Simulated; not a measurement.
# YbS (Fm-3m): from the first guess to the electronic structure

Task: find the zero-pressure cell of YbS (Fm-3m) and describe its electrons.

Method: DFT PBE+U (U_eff = 6 eV on Yb 4f), scalar-relativistic, plane waves, PAW.

These runs use a low cutoff (300 eV) and a coarse mesh on purpose, to show what cheap settings give: their numbers aren't properties of the material.

**What was measured.**

A printed reference work, data compilation, original work of 1971 reports, for a bulk crystal of YbS: lattice constant a 5.692 Å.

The runs below are set against these values where they give the same quantity.

## Step 1: Starting point

The structure is cubic, space group Fm-3m (No. 225). The conventional cell has a = 5.677 Å, b = 5.677 Å, c = 5.677 Å, α = 90.00°, β = 90.00°, γ = 90.00°. Yb (site symmetry m-3m) is surrounded by 6 S at 2.84 Å. S (site symmetry m-3m) is surrounded by 6 Yb at 2.84 Å.

As a file:

```
CELL_PARAMETERS angstrom
0.00000 2.83850 2.83850
2.83850 0.00000 2.83850
2.83850 2.83850 0.00000
ATOMIC_POSITIONS crystal
Yb 0.50000 0.50000 0.50000
S 0.00000 0.00000 0.00000
```

## Step 2: The first run

Input file input.yaml:

```yaml
crystal:
  lattice:
    - [0.0, 2.8385, 2.8385]
    - [2.8385, 0.0, 2.8385]
    - [2.8385, 2.8385, 0.0]
  atoms:
    - { symbol: Yb, position: [0.5, 0.5, 0.5] }
    - { symbol: S, position: [0.0, 0.0, 0.0] }
basis:
  ecutwfc: 300
  ecutrho_ratio: 4
kpoints:
  mp_grid: { grid: [6, 6, 6] }
hamiltonian:
  xc: pbe
  hubbard: { sites: [{ species: Yb, l: f, u_eff: 6.0 }] }
scf:
  occupations: { method: gaussian, width: 0.05 }
output:
  forces: true
  stress: true
  eigenvalues: true
  populations: true
  hubbard: { sites: [{ species: Yb, l: f }] }
```

On the command line:

```console
> dft run input.yaml --threads 1 --pin off --max-ram 2560MiB --backend cpu --events-out ev --progress --plain --runs-dir out
```

What it wrote (excerpt; [...] marks lines left out):

```text
Warning: basis.ecutwfc = 300 eV is below the records' recommended 420 eV, and the density's cutoff is lower with it unless basis.ecutrho_ratio is high enough to keep the records' density cutoff: compare with a run at a higher cutoff
Warning: basis.ecutrho_ratio = 4 (ecutrho = 1200 eV) is below the records' recommended 1680 eV
Warning: RAYON_NUM_THREADS=1 ignored (pool sized by the plan → 1); use --threads N
Yb: projections on atomic orbitals take those of the free atom [Kr 4d10] 4f14 5s2 5p6 5d0 6s2, of charge +0.00 (hamiltonian.pseudopotentials.projection_atoms); the dataset's partial waves leave at most 1.5e-4 of an orbital's norm unspanned inside its sphere
S: projections on atomic orbitals take those of the free atom [Ne] 3s2 3p4, of charge +0.00 (hamiltonian.pseudopotentials.projection_atoms); the dataset's partial waves leave at most 1.6e-7 of an orbital's norm unspanned inside its sphere
[...]
Pseudopotentials: kind: paw
Pseudopotential: Yb, paw, valence charge 24, recommended cutoff 420 eV (normal), Yb.paw
Pseudopotential: S, paw, valence charge 6, recommended cutoff 420 eV (normal), S.paw
Functional definition: PBE
[...]
Crystal: 2 atoms, lattice volume = 45.740 Å³
Basis set: ecut = 300 eV, 537 PW (Γ), exchange–correlation on 48×48×48 points (8 copies of the dense FFT grid, shifted against one another)
Bands: 19, of which v1, the nominal top of the filled ones, is band 15 counted from 1 (14 counted from 0)
Symmetry: 48 space group operations
Space group: Fm-3m (ITA 225), of the structure as read, at distance tolerance 3.6e-5 Å
k-points: 16 of 216
[...]
SCF iter   1: F=—  HF=-14701.209843 eV  |F-HF|=—  |Δ(HF+E_count)|=         —  Δρ=5.15e-2  dr2=1.36e0  ethr=3.10e-3  ⟨swp⟩=5.3  Hψ=1289  notcnv=0
[...]
SCF iter   8: F=-14700.931854 eV  HF=-14700.931854 eV  |F-HF|=4.47e-9  |Δ(HF+E_count)|=   1.15e-7  Δρ=2.91e-6  dr2=3.47e-9  ethr=3.15e-10  ⟨swp⟩=2.2  Hψ=1069  notcnv=0
[...]
SCF converged after 8 iterations
Free energy (F): -14700.931854 eV
[...]
E sigma→0 (E₀):  -14700.931854 eV
Fermi energy:    11.108234 eV
[...]
--- Forces (eV/Å), atoms counted from 1 ---
  atom   1  Yb     0.00000000    -0.00000000     0.00000000
  atom   2  S     -0.00000000    -0.00000000     0.00000000
[...]
--- Stress (GPa, compression-positive) ---
        1.170369      -0.000000       0.000000
       -0.000000       1.170369       0.000000
        0.000000       0.000000       1.170369
  P = ⅓ Tr σ = 1.1704 GPa (11.704 kbar)
--- Band table (eV; the first three rows and the last of 16) ---
  k-point 0: bands = ["-38.6845", "-11.1890", "-11.1890", "-11.1890", "-2.0911", "8.7457", "8.7457", "8.7457", "9.7606", "9.9017", "9.9017", "9.9017", "10.6108", "10.6108", "10.6108", "13.1335", "13.8506", "13.8506", "13.8506"]
[...]
Occupation matrices written to <dir>
--- Löwdin populations: 2 sites ---
  site symbol       q [e]
     0     Yb     23.8091
     1      S      6.1552
  spilling = 0.001192 (of n_electrons = 30.000000)
--- Occupation matrices: 1 shell (run DFT+U table (all-electron-ortho-atomic); ε = 3.34e-4) ---
  Yb0 f_4F: site group Oh (m-3m)
  Yb0 f_4F -      Tr n = 6.9759  λ = 0.995 0.995 0.995 0.997 0.998 0.998 0.998  [3× z3 0.33 (T1u 1.00) T1u(1.00) | 4× z(x2-y2) 0.25 (T2u 0.75) T2u(0.75)]
  Tr n, λ and their labels are of the run-group-symmetrised matrices; stabiliser: 96 of 96 elements of G0×{1,Θ} (closed), max defect 5.8e-15 at τ = 7.1e-5
```

Wall time 2.5 s (1 thread of Intel Xeon Platinum 8259CL at 2.50GHz (Skylake/Cascade Lake), shared host); peak memory 0.35 GiB.

In short: volume 22.870 Å³/atom, pressure 1.17 GPa, mesh gap 0.99 eV.

## Step 3: Volume 23.048 Å³/atom

input.yaml, as its differences from that of step 2:

```diff
@@ -2,5 +2,5 @@
   lattice:
-    - [0.0, 2.8385, 2.8385]
-    - [2.8385, 0.0, 2.8385]
-    - [2.8385, 2.8385, 0.0]
+    - [0.0, 2.8458633085, 2.8458633085]
+    - [2.8458633085, 0.0, 2.8458633085]
+    - [2.8458633085, 2.8458633085, 0.0]
   atoms:
```

On the command line:

```console
> dft run input.yaml --threads 1 --pin off --max-ram 2560MiB --backend cpu --events-out ev --progress --plain --runs-dir out
```

What it wrote (excerpt; [...] marks lines left out):

```text
Warning: basis.ecutwfc = 300 eV is below the records' recommended 420 eV, and the density's cutoff is lower with it unless basis.ecutrho_ratio is high enough to keep the records' density cutoff: compare with a run at a higher cutoff
Warning: basis.ecutrho_ratio = 4 (ecutrho = 1200 eV) is below the records' recommended 1680 eV
Warning: RAYON_NUM_THREADS=1 ignored (pool sized by the plan → 1); use --threads N
Yb: projections on atomic orbitals take those of the free atom [Kr 4d10] 4f14 5s2 5p6 5d0 6s2, of charge +0.00 (hamiltonian.pseudopotentials.projection_atoms); the dataset's partial waves leave at most 1.5e-4 of an orbital's norm unspanned inside its sphere
S: projections on atomic orbitals take those of the free atom [Ne] 3s2 3p4, of charge +0.00 (hamiltonian.pseudopotentials.projection_atoms); the dataset's partial waves leave at most 1.6e-7 of an orbital's norm unspanned inside its sphere
[...]
Pseudopotentials: kind: paw
Pseudopotential: Yb, paw, valence charge 24, recommended cutoff 420 eV (normal), Yb.paw
[...]
  atom   1  Yb     0.00000000    -0.00000000     0.00000000
  atom   2  S     -0.00000000     0.00000000    -0.00000000
[...]
--- Stress (GPa, compression-positive) ---
        0.706753       0.000000      -0.000000
       -0.000000       0.706753      -0.000000
        0.000000      -0.000000       0.706753
  P = ⅓ Tr σ = 0.7068 GPa (7.068 kbar)
--- Band table (eV; the first three rows and the last of 16) ---
  k-point 0: bands = ["-38.8039", "-11.3092", "-11.3092", "-11.3092", "-2.1695", "8.6464", "8.6464", "8.6464", "9.6518", "9.7904", "9.7904", "9.7904", "10.4910", "10.4910", "10.4910", "12.9791", "13.7531", "13.7531", "13.7531"]
[...]
Occupation matrices written to <dir>
--- Löwdin populations: 2 sites ---
  site symbol       q [e]
     0     Yb     23.8012
     1      S      6.1630
  spilling = 0.001194 (of n_electrons = 30.000000)
--- Occupation matrices: 1 shell (run DFT+U table (all-electron-ortho-atomic); ε = 5.26e-4) ---
  Yb0 f_4F: site group Oh (m-3m)
  Yb0 f_4F -      Tr n = 6.9765  λ = 0.995 0.995 0.995 0.998 0.998 0.998 0.998  [3× z3 0.33 (T1u 1.00) T1u(1.00) | 4× z(x2-y2) 0.25 (T2u 0.75) T2u(0.75)]
  Tr n, λ and their labels are of the run-group-symmetrised matrices; stabiliser: 96 of 96 elements of G0×{1,Θ} (closed), max defect 5.5e-15 at τ = 1.1e-4
```

It took 2.5 s on 1 thread of Intel Xeon Platinum 8259CL at 2.50GHz (Skylake/Cascade Lake), shared host; peak memory 0.35 GiB.

Read off: volume 23.048 Å³/atom, pressure 0.71 GPa, mesh gap 1.03 eV.

## Step 4: Volume 23.336 Å³/atom

input.yaml, as its differences from that of step 3:

```diff
@@ -2,5 +2,5 @@
   lattice:
-    - [0.0, 2.8458633085, 2.8458633085]
-    - [2.8458633085, 0.0, 2.8458633085]
-    - [2.8458633085, 2.8458633085, 0.0]
+    - [0.0, 2.8576479522, 2.8576479522]
+    - [2.8576479522, 0.0, 2.8576479522]
+    - [2.8576479522, 2.8576479522, 0.0]
   atoms:
```

On the command line:

```console
> dft run input.yaml --threads 1 --pin off --max-ram 2560MiB --backend cpu --events-out ev --progress --plain --runs-dir out
```

What it wrote (excerpt; [...] marks lines left out):

```text
Warning: basis.ecutwfc = 300 eV is below the records' recommended 420 eV, and the density's cutoff is lower with it unless basis.ecutrho_ratio is high enough to keep the records' density cutoff: compare with a run at a higher cutoff
Warning: basis.ecutrho_ratio = 4 (ecutrho = 1200 eV) is below the records' recommended 1680 eV
Warning: RAYON_NUM_THREADS=1 ignored (pool sized by the plan → 1); use --threads N
Yb: projections on atomic orbitals take those of the free atom [Kr 4d10] 4f14 5s2 5p6 5d0 6s2, of charge +0.00 (hamiltonian.pseudopotentials.projection_atoms); the dataset's partial waves leave at most 1.5e-4 of an orbital's norm unspanned inside its sphere
S: projections on atomic orbitals take those of the free atom [Ne] 3s2 3p4, of charge +0.00 (hamiltonian.pseudopotentials.projection_atoms); the dataset's partial waves leave at most 1.6e-7 of an orbital's norm unspanned inside its sphere
[...]
Pseudopotentials: kind: paw
Pseudopotential: Yb, paw, valence charge 24, recommended cutoff 420 eV (normal), Yb.paw
[...]
  atom   1  Yb     0.00000000    -0.00000000     0.00000000
  atom   2  S     -0.00000000    -0.00000000    -0.00000000
[...]
--- Stress (GPa, compression-positive) ---
       -0.023754       0.000000       0.000000
       -0.000000      -0.023754       0.000000
        0.000000      -0.000000      -0.023754
  P = ⅓ Tr σ = -0.0238 GPa (-0.238 kbar)
--- Band table (eV; the first three rows and the last of 16) ---
  k-point 0: bands = ["-38.9931", "-11.4994", "-11.4994", "-11.4994", "-2.2934", "8.4891", "8.4891", "8.4891", "9.4785", "9.6134", "9.6134", "9.6134", "10.3011", "10.3011", "10.3011", "12.7355", "13.5987", "13.5987", "13.5987"]
[...]
Occupation matrices written to <dir>
--- Löwdin populations: 2 sites ---
  site symbol       q [e]
     0     Yb     23.7887
     1      S      6.1754
  spilling = 0.001198 (of n_electrons = 30.000000)
--- Occupation matrices: 1 shell (run DFT+U table (all-electron-ortho-atomic); ε = 4.26e-4) ---
  Yb0 f_4F: site group Oh (m-3m)
  Yb0 f_4F -      Tr n = 6.9776  λ = 0.996 0.996 0.996 0.998 0.998 0.998 0.998  [3× z3 0.33 (T1u 1.00) T1u(1.00) | 4× z(x2-y2) 0.25 (T2u 0.75) T2u(0.75)]
  Tr n, λ and their labels are of the run-group-symmetrised matrices; stabiliser: 96 of 96 elements of G0×{1,Θ} (closed), max defect 6.1e-15 at τ = 9.0e-5
```

Wall time 2.5 s (1 thread of Intel Xeon Platinum 8259CL at 2.50GHz (Skylake/Cascade Lake), shared host); peak memory 0.35 GiB.

Result: volume 23.336 Å³/atom, pressure -0.02 GPa, gap on the mesh 1.09 eV.

## Step 5: Pressure against volume so far

| step | level | mesh | relaxed | volume (Å³/atom) | pressure (GPa) |
| --- | --- | --- | --- | --- | --- |
| 2 | PBE+U | 6×6×6 | nothing | 22.870 | 1.17 |
| 3 | PBE+U | 6×6×6 | nothing | 23.048 | 0.71 |
| 4 | PBE+U | 6×6×6 | nothing | 23.336 | -0.02 |

How the cell compares, before and after:

| cell as typed | before | after | change |
| --- | --- | --- | --- |
| a (Å) | 4.014 | 4.041 | +0.7 % |
| b (Å) | 4.014 | 4.041 | +0.7 % |
| c (Å) | 4.014 | 4.041 | +0.7 % |
| volume (Å³/atom) | 22.870 | 23.336 | +2.0 % |
| shortest distance (Å) | 2.838 | 2.858 | +0.7 % |
| space group | Fm-3m | Fm-3m | same |

(Part 1 of 2 ends here.)
